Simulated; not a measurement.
# ZnSe (Stilleite): lattice vibrations and screening

Aim: for ZnSe (Stilleite), relax to small forces and stress and compute the phonons at Γ and, if it has a gap, its response to an electric field.

Method: DFT r2SCAN, scalar-relativistic, plane waves, PAW.

1 further run of the same task is left out (set aside as unsound or not needed).

**The experiment to reproduce.**

A printed reference work, data compilation reports, for a bulk crystal of ZnSe at 300 K: lattice constant a 5.6685 ± 0.0004 Å.

How close the calculation comes is told below.

## Step 1: Starting point

The structure is cubic, space group F-43m (No. 216). The conventional cell has a = 5.666 Å, b = 5.666 Å, c = 5.666 Å, α = 90.00°, β = 90.00°, γ = 90.00°. Around Zn (site symmetry -43m) lie 4 Se at 2.45 Å. Se (site symmetry -43m) is surrounded by 4 Zn at 2.45 Å.

Coordinates:

```cif
data_structure
_symmetry_space_group_name_H-M 'F-43m'
_symmetry_Int_Tables_number 216
_cell_length_a 5.6659
_cell_length_b 5.6659
_cell_length_c 5.6659
_cell_angle_alpha 90.000
_cell_angle_beta 90.000
_cell_angle_gamma 90.000
_cell_volume 181.89
loop_
_atom_site_label
_atom_site_type_symbol
_atom_site_symmetry_multiplicity
_atom_site_Wyckoff_symbol
_atom_site_fract_x
_atom_site_fract_y
_atom_site_fract_z
_atom_site_occupancy
Zn1 Zn 4 a 0.00000 0.00000 0.00000 1
Se1 Se 4 d 0.25000 0.25000 0.75000 1
```

This cell was relaxed beforehand with the same method: volume 22.74 Å³/atom, gap on the mesh 1.87 eV.

## Step 2: A stricter relaxation

Response functions are second derivatives at a minimum, so forces and stress are first brought close to zero on the mesh and occupations that the response runs use.

File input.yaml:

```yaml
crystal:
  lattice:
    - [0.0, 2.8329452552, 2.8329452552]
    - [2.8329452552, 0.0, 2.8329452552]
    - [2.8329452552, 2.8329452552, 0.0]
  atoms:
    - { symbol: Zn, position: [0.0, 0.0, 0.0] }
    - { symbol: Se, position: [0.25, 0.25, 0.25] }
basis:
  ecutwfc: 500
kpoints:
  mp_grid: { grid: [8, 8, 8] }
hamiltonian:
  xc: r2scan
scf:
  occupations: { method: fixed }
output:
  forces: true
  stress: true
  eigenvalues: true
relax:
  adjacent_minimum: "off"
  f_tol: 0.001
  max_steps: 60
  cell: { stress_tol: 0.01 }
```

Command:

```
$ dft run input.yaml --threads 1 --pin off --max-ram 2560MiB --backend cpu --events-out ev --progress --plain --runs-dir out
```

The log of the run, cut to the lines that bear on the results:

```text
Warning: RAYON_NUM_THREADS=1 ignored (pool sized by the plan → 1); use --threads N
[...]
Pseudopotentials: kind: paw
Pseudopotential: Zn, paw, valence charge 12, recommended cutoff 500 eV (meta_gga), Zn.paw
Pseudopotential: Se, paw, valence charge 16, recommended cutoff 500 eV (meta_gga), Se.paw
Functional definition: r2SCAN
[...]
Crystal: 2 atoms, lattice volume = 45.472 Å³
Basis set: ecut = 500 eV, 1139 PW (Γ), exchange–correlation on 120×120×120 points (64 copies of the dense FFT grid, shifted against one another)
Bands: 18, of which v1, the nominal top of the filled ones, is band 14 counted from 1 (13 counted from 0)
Symmetry: 24 space group operations
Space group: F-43m (ITA 216), of the structure as read, at distance tolerance 3.6e-5 Å
k-points: 29 of 512 (time reversal used)
[...]
SCF iter   1: F=—  HF=-8805.502128 eV  |F-HF|=—  |Δ(HF+E_count)|=         —  Δρ=1.40e-2  dr2=4.15e-2  dr2_τ=5.64e-3  ethr=1.77e-3  ⟨swp⟩=4.9  Hψ=2394  notcnv=0  defer=48
[...]
relax step   1: F+E_penalty+E_count = -8805.49861944 eV  Δ(F+E_penalty+E_count) = +0.000e0 eV  max|allowed force component| = 1.503e-16 eV/Å  Δτ_max = 0.0000 Å  P = -0.016 GPa  Ω = 45.472 Å³  (7 SCF iters, dr2 threshold 1.00e-7 eV, accepted)
[...]
SCF converged after 4 iterations
Free energy (F): -8805.498621 eV
[...]
E sigma→0 (E₀):  -8805.498621 eV
Fermi energy:    6.481109 eV
[...]
--- Forces (eV/Å), atoms counted from 1 ---
  atom   1  Zn     0.00000000    -0.00000000    -0.00000000
  atom   2  Se    -0.00000000     0.00000000     0.00000000
[...]
--- Stress (GPa, compression-positive) ---
       -0.003778      -0.000000      -0.000000
       -0.000000      -0.003778       0.000000
       -0.000000       0.000000      -0.003778
  P = ⅓ Tr σ = -0.0038 GPa (-0.038 kbar)
--- Band table (eV; the first three rows and the last of 29) ---
  k-point 0: bands = ["-41.0946", "-41.0946", "-41.0946", "-41.0886", "-41.0886", "-7.2375", "-0.2144", "-0.2144", "-0.2144", "0.1879", "0.1879", "6.4811", "6.4811", "6.4811", "8.3489", "12.8014", "12.8014", "12.8014"]
[...]
--- Relaxed structure (2 steps of the walk, 2 accepted, 1 SCFs on fresh bases) ---
  F+E_penalty+E_count = -8805.49862136 eV   max|allowed force component| = 2.313e-17 eV/Å   (the final SCF, on the basis selected at the relaxed cell)
  cell:  # Å, volume = 45.4632 Å³
    - [-8.916901057567283e-35, 2.8327606939933836, 2.8327606939933836]
    - [2.8327606939933836, 1.3884888789640487e-33, 2.8327606939933836]
    - [2.8327606939933836, 2.8327606939933836, 2.1910099741451038e-33]
  atoms:
    - { symbol: Zn, position: [-4.418915125711898e-34, 4.418915125711898e-34, 4.645526157799687e-34] }
    - { symbol: Se, position: [0.24999999999999997, 0.24999999999999997, 0.24999999999999997] }
```

It took 30 s on 1 thread of Arm Neoverse N1, shared host; peak memory 0.49 GiB.

The steps of the relaxation:

```csv
step,E - E(step 1) (eV/cell),largest force component (eV/Å),pressure (GPa),volume (Å³)
1,0.0000,0.0000,-0.02,45.47
2,0.0000,0.0000,0.00,45.46
3,0.0000,0.0000,0.00,45.46
```

Step 1 is the start. Step 3 repeats the geometry before it on a plane-wave basis chosen anew for that cell, so its energy need not be comparable with the rows above.

Lengths and angles in the start's conventional setting:

|  | before | after | change |
| --- | --- | --- | --- |
| a (Å) | 5.666 | 5.666 | 0.0 % |
| b (Å) | 5.666 | 5.666 | 0.0 % |
| c (Å) | 5.666 | 5.666 | 0.0 % |
| volume (Å³/atom) | 22.74 | 22.73 | 0.0 % |
| shortest distance (Å) | 2.453 | 2.453 | 0.0 % |
| space group (0.01 Å) | F-43m | F-43m | same |

Forces and stress were held to the start's 24 operations: a distortion of lower symmetry was not tested.

## Step 3: Phonons at the zone centre

File input.yaml:

```yaml
crystal:
  lattice:
    - [0.0, 2.832760694, 2.832760694]
    - [2.832760694, 0.0, 2.832760694]
    - [2.832760694, 2.832760694, 0.0]
  atoms:
    - { symbol: Zn, position: [0.0, 0.0, 0.0] }
    - { symbol: Se, position: [0.25, 0.25, 0.25] }
basis:
  ecutwfc: 500
kpoints:
  mp_grid: { grid: [8, 8, 8] }
hamiltonian:
  xc: r2scan
scf:
  occupations: { method: fixed }
output:
  eigenvalues: true
phonons:
  method: dfpt
  dielectric: true
  rigid_motions: translations
  eigenvectors: true
```

Command:

```
$ dft run input.yaml --threads 1 --pin off --max-ram 2560MiB --backend cpu --events-out ev --progress --plain --runs-dir out
```

The log of the run:

```text
Warning: RAYON_NUM_THREADS=1 ignored (pool sized by the plan → 1); use --threads N
Engine: dft, aarch64-unknown-linux-gnu
[... 4 set-up lines as earlier in the session ...]
  parameter k0 = 0.174
  parameter k1 = 0.065
  parameter a1 = 4.9479
  exchange = r2scan_x(k0 = k0, k1 = k1, a1 = a1)
  correlation = r2scan_c
Crystal: 2 atoms, lattice volume = 45.463 Å³
Basis set: ecut = 500 eV, 1139 PW (Γ), exchange–correlation on 150×150×150 points (125 copies of the dense FFT grid, shifted against one another)
Bands: 18, of which v1, the nominal top of the filled ones, is band 14 counted from 1 (13 counted from 0)
[... 1 set-up line as earlier in the session ...]
k-points: 95 of 512 (irreducible under 4 space group operations, time reversal used)
Non-local potential: Zn, projectors of the file, l = 0: 2, l = 1: 2, l = 2: 3, l = 3: 1
Non-local potential: Se, projectors of the file, l = 0: 2, l = 1: 2, l = 2: 3, l = 3: 1
PAW form: soft (Blöchl's): semilocal exchange-correlation on the pseudo side does not see the compensation charge
PAW frozen core: Zn, regenerated for the run's functional (the file was generated under x = pbe(κ = 0.804, μ = 0.2195149727645171), c = pbe(β = 0.06672455060314922))
PAW frozen core: Se, regenerated for the run's functional (the file was generated under x = pbe(κ = 0.804, μ = 0.2195149727645171), c = pbe(β = 0.06672455060314922))
PAW one-centre angular grid: Zn, 590 points (default); XC on 261 of its mesh's 2673 points in the sphere
PAW one-centre angular grid: Se, 590 points (default); XC on 160 Gauss nodes
Initial density: superposition of atomic densities (neutral atoms: chi_scale 0, normalization atom), corrected by the library's trained network
Initial wavefunctions: pseudopotential atomic-orbital guess
Functional: x = r2scan, c = r2scan; τ floored in thin density (d = 2e-4 eV/Å³)
SCF iter   1: F=—  HF=-8805.502201 eV  |F-HF|=—  |Δ(HF+E_count)|=         —  Δρ=1.40e-2  dr2=4.15e-2  dr2_τ=5.64e-3  ethr=1.77e-3  ⟨swp⟩=4.9  Hψ=7858  notcnv=0  defer=169
preconditioner: auto → none  [insulator: Δε(μ)=1.862 eV  Ē_g=12.740 eV  n_scr=14 (ndim 8)  ℏωp=23.4 eV  f_vac=0.117  ε∞_Penn≈4.4]
SCF iter   2: F=—  HF=-8805.502053 eV  |F-HF|=—  |Δ(HF+E_count)|=   1.48e-4  Δρ=3.20e-3  dr2=5.38e-3  dr2_τ=1.92e-4  ethr=1.48e-4  ⟨swp⟩=2.1  Hψ=3441  notcnv=0  defer=180
SCF iter   3: F=—  HF=-8805.498537 eV  |F-HF|=—  |Δ(HF+E_count)|=   3.52e-3  Δρ=2.70e-3  dr2=1.38e-3  dr2_τ=1.16e-5  ethr=1.92e-5  ⟨swp⟩=2.2  Hψ=2695  notcnv=0  defer=182
SCF iter   4: F=—  HF=-8805.498719 eV  |F-HF|=—  |Δ(HF+E_count)|=   1.82e-4  Δρ=5.36e-4  dr2=7.82e-5  dr2_τ=3.85e-6  ethr=4.94e-6  ⟨swp⟩=3.0  Hψ=3425  notcnv=0  defer=182
SCF iter   5: F=—  HF=-8805.498709 eV  |F-HF|=—  |Δ(HF+E_count)|=   1.02e-5  Δρ=4.14e-5  dr2=5.13e-7  dr2_τ=1.77e-8  ethr=2.79e-7  ⟨swp⟩=2.0  Hψ=3236  notcnv=0  defer=176
SCF iter   6: F=—  HF=-8805.498709 eV  |F-HF|=—  |Δ(HF+E_count)|=   1.89e-7  Δρ=3.59e-5  dr2=4.72e-7  dr2_τ=5.72e-9  ethr=1.83e-9  ⟨swp⟩=2.0  Hψ=3040  notcnv=0
SCF iter   7: F=—  HF=-8805.498709 eV  |F-HF|=—  |Δ(HF+E_count)|=   4.25e-8  Δρ=1.18e-5  dr2=4.70e-8  dr2_τ=1.39e-10  ethr=1.69e-9  ⟨swp⟩=2.1  Hψ=1972  notcnv=0
SCF iter   8: F=—  HF=-8805.498709 eV  |F-HF|=—  |Δ(HF+E_count)|=  6.91e-11  Δρ=1.94e-6  dr2=1.18e-9  dr2_τ=5.36e-12  ethr=1.68e-10  ⟨swp⟩=2.0  Hψ=2565  notcnv=0
SCF iter   9: F=-8805.498709 eV  HF=-8805.498709 eV  |F-HF|=0.00e0  |Δ(HF+E_count)|=  9.82e-11  Δρ=1.62e-7  dr2=9.40e-12  dr2_τ=3.55e-14  ethr=1.00e-12  ⟨swp⟩=7.8  Hψ=9954  notcnv=0
SCF 1 converged in 9 iterations: F = -8805.498709 eV  dr2 = 9.40e-12
DFPT response loops at Γ: preconditioner auto → none (the input reference at scf.mixing.eps_inf says where Resta's filter doesn't serve); β = 0.50; Broyden in place of MSR1
── the response to a field inside a basis, on 8×8×8 k-points: an SCF that follows is theirs, and a resumed run solves both again ──
Bands: 15, of which v1, the nominal top of the filled ones, is band 14 counted from 1 (13 counted from 0)
k-points: 60 of 512 (irreducible under 6 space group operations, time reversal used)
Initial density: handed on by an earlier stage of this run
Initial wavefunctions: pseudopotential atomic-orbital guess (no wavefunctions were taken with the density)
Eigensolver: Dense (60 Hₖ)
SCF iter   1: F=—  HF=-8805.497751 eV  |F-HF|=—  |Δ(HF+E_count)|=         —  Δρ=8.31e-5  dr2=9.34e-7  dr2_τ=4.04e-7  ethr=1.00e-1
preconditioner: auto → none  [insulator: Δε(μ)=2.259 eV  Ē_g=10.098 eV  n_scr=14 (ndim 8)  ℏωp=23.4 eV  f_vac=0.117  ε∞_Penn≈6.4]
SCF iter   2: F=—  HF=-8805.497757 eV  |F-HF|=—  |Δ(HF+E_count)|=   6.26e-6  Δρ=6.56e-5  dr2=7.79e-7  dr2_τ=7.21e-8  ethr=3.34e-9
SCF iter   3: F=—  HF=-8805.497759 eV  |F-HF|=—  |Δ(HF+E_count)|=   1.73e-6  Δρ=2.07e-5  dr2=6.88e-8  dr2_τ=1.46e-8  ethr=2.78e-9
SCF iter   4: F=-8805.497760 eV  HF=-8805.497760 eV  |F-HF|=5.98e-9  |Δ(HF+E_count)|=   8.85e-7  Δρ=3.55e-6  dr2=1.39e-9  dr2_τ=4.37e-10  ethr=2.46e-10
SCF 1 converged in 4 iterations: F = -8805.497760 eV  dr2 = 1.39e-9
DFPT response loops at Γ: mixed as the last ones told, above
WARN: field response: ε∞ stands inside a basis, on 8×8×8 points; the force constants stand on the 8×8×8 k-mesh, whose period is 11.92 times the interband length at k = (0.0000, 0.0000, 0.0000), direct gap 1.868 eV, under 14: take them and everything formed from them as unconverged, and compare with a denser kpoints.mp_grid
SCF converged after 9 iterations
Free energy (F): -8805.498709 eV
Harris-Foulkes:  -8805.498709 eV  (|F-HF|=0.00e0)
Internal energy: -8805.498709 eV  (E = F + TS)
E sigma→0 (E₀):  -8805.498709 eV
Fermi energy:    6.481111 eV
--- Per-component energies (eV) ---
  E_band       = -399.397931
  E_kinetic    = 249.556050
  E_local      = -4396.225708  (includes V_loc(G=0)·N_el)
  E_nonlocal   = 22.942388
  E_hartree    = 2039.820512
  E_xc         = -222.227996
  E_vxc        = -159.280369  (∫ρ·V_xc dr)
  E_paw        = -3775.475198  (= ΣΔE_a)
  E_vpaw       = -204.107726  (= ΣTr[D̂ρ^β])
  E_aug_tail   = -0.000240  (compensation charges beyond the density's cutoff)
  E_vtau       = 8.076769  (kinetic-family band-sum trace: ∫τ·v_τ [+ j·A + Jᵃ·Aᵃ] dr)
  E_ewald      = -2721.941127
  E_core_change = -1.947389  (= ΣΔE_core)
  E_smearing   = -0.000000  (= −TS)
  E_closure    = -0.000000  (closes the sum)
  Σ components = -8805.498709   (vs F -8805.498709, Δ=0.00e0)
--- Band table (eV; the first three rows and the last of 95) ---
  k-point 0: bands = ["-41.0946", "-41.0946", "-41.0946", "-41.0886", "-41.0886", "-7.2375", "-0.2144", "-0.2144", "-0.2144", "0.1879", "0.1879", "6.4811", "6.4811", "6.4811", "8.3490", "12.8014", "12.8014", "12.8014"]
  k-point 1: bands = ["-41.0946", "-41.0946", "-41.0946", "-41.0886", "-41.0886", "-7.1329", "-0.2053", "-0.1978", "-0.1978", "0.1866", "0.1866", "5.2285", "6.3275", "6.3275", "9.2700", "12.7313", "13.0626", "13.0626"]
  k-point 2: bands = ["-41.0946", "-41.0945", "-41.0945", "-41.0886", "-41.0886", "-6.8614", "-0.1606", "-0.1606", "-0.1432", "0.1882", "0.1882", "3.4446", "5.9970", "5.9970", "9.7554", "13.4415", "13.4415", "13.5704"]
  k-point 94: bands = ["-41.0945", "-41.0945", "-41.0942", "-41.0886", "-41.0885", "-6.1337", "-0.0848", "0.0088", "0.1540", "0.1543", "0.4927", "1.7638", "3.6563", "3.7710", "12.3146", "12.5604", "14.0756", "14.6972"]
--- Phonons (Γ-DFPT): 2 representative perturbations + reference, on 95 of 512 k-points (Σ response iterations 11) ---
  k mesh reduced under 4 symmetry operations, with k and −k counted as one. Each operation leaves every solved perturbation unchanged. A smaller set is not considered because the functional reads the kinetic-energy density
  ASR residual: 2.991e-5 → 0.000e0 eV/Å²; symmetrization residual: 2.698e-5 eV/Å²
  ASR residual per site (eV/Å²): 1.30e-5 2.99e-5
  Γ frequencies (cm⁻¹): 0.00 0.00 0.00 204.36 204.36 204.36
  ε∞ (high-frequency dielectric tensor):
        6.406909    -0.000000    -0.000000
       -0.000000     6.406909     0.000000
       -0.000000     0.000000     6.406909
  ε⁰ (static dielectric tensor: ions relaxed, cell fixed):
        9.465218    -0.000000    -0.000000
       -0.000000     9.465218    -0.000000
       -0.000000    -0.000000     9.465218
  ε⁰ − ε∞ (ionic part):
        3.058309     0.000000    -0.000000
        0.000000     3.058309    -0.000000
       -0.000000    -0.000000     3.058309
  softest optical mode at Γ: 204.36 cm⁻¹; the repairs (sum rule, projections) moved no ω² at Γ by more than (0.88 cm⁻¹)²
  Born effective charges Z* (e; rows j = field, columns β = displacement):
    site 0:
         2.05447   -0.00000    0.00000
         0.00000    2.05447    0.00000
        -0.00000    0.00000    2.05447
    site 1:
        -2.05447    0.00000   -0.00000
        -0.00000   -2.05447   -0.00000
         0.00000   -0.00000   -2.05447
  Z* charge neutrality: 4.321e-4 e pre-enforcement
  solved inside a basis spanned on kpoints, on 8×8×8 k-points, its susceptibility summed on 12×12×12: ε∞ is read to err by 1.9e-2, Z* by 1.7e-2 e (field_mesh: kpoints solves on kpoints); Z* is corrected for what the basis lacks
  optical modes at Γ without the LO–TO term, one row a degenerate level:
      ω (cm⁻¹)  modes    IR ((D/Å)²/amu)
        204.36      3             8.1676
  optical modes at Γ + LO–TO along q̂ = [1.0000, 0.0000, 0.0000]:
      ω (cm⁻¹)  modes    IR ((D/Å)²/amu)
        204.36      2             5.4450
        248.39      1             2.7225
  optical modes at Γ + LO–TO along q̂ = [0.0000, 1.0000, 0.0000]:
      ω (cm⁻¹)  modes    IR ((D/Å)²/amu)
        204.36      2             5.4450
        248.39      1             2.7225
  optical modes at Γ + LO–TO along q̂ = [0.0000, 0.0000, 1.0000]:
      ω (cm⁻¹)  modes    IR ((D/Å)²/amu)
        204.36      2             5.4450
        248.39      1             2.7225
```

Run time: 6.2 min. Hardware: 1 thread of Arm Neoverse N1, shared host; peak memory 1.3 GiB.

Optical levels at the zone centre, without the three acoustic modes and without the macroscopic field of LO modes (i: imaginary):

| cm⁻¹ | THz | modes | IR intensity ((D/Å)²/amu) |
| --- | --- | --- | --- |
| 204 | 6.13 | 3 | 8.17 |

Displacements in the lowest optical mode (204 cm⁻¹), eigenvector over the root of the mass, scaled so that the longest move is 1. It is one member of a degenerate level, so its direction within the level is arbitrary.

| atom | x | y | z |
| --- | --- | --- | --- |
| Zn1 | 0.00 | -1.00 | 0.04 |
| Se2 | 0.00 | 0.83 | -0.03 |

Diagonal Born charges in e, distinct sites:

```csv
atom,Z*xx,Z*yy,Z*zz,mean
Zn1,2.05,2.05,2.05,2.05
Se2,-2.05,-2.05,-2.05,-2.05
```

Each polar mode adds Δε = (4.92064×10⁷/V)·S/ν² along x (S its oscillator strength in e²/amu, ν in cm⁻¹, V = 45.46 Å³):

```csv
ν (cm⁻¹),S_xx,Δε
204.4,0.1180,3.06
```

The sum is 3.06; with ε∞,xx = 6.41 that makes 9.47, and the run's static tensor has 9.47.

For a wave vector along x the longitudinal modes lie at 248 cm⁻¹. The Lyddane–Sachs–Teller product Π(ν_LO/ν_TO)² = 1.48 matches ε0/ε∞ = 1.48.

[end of part 1 of 2]
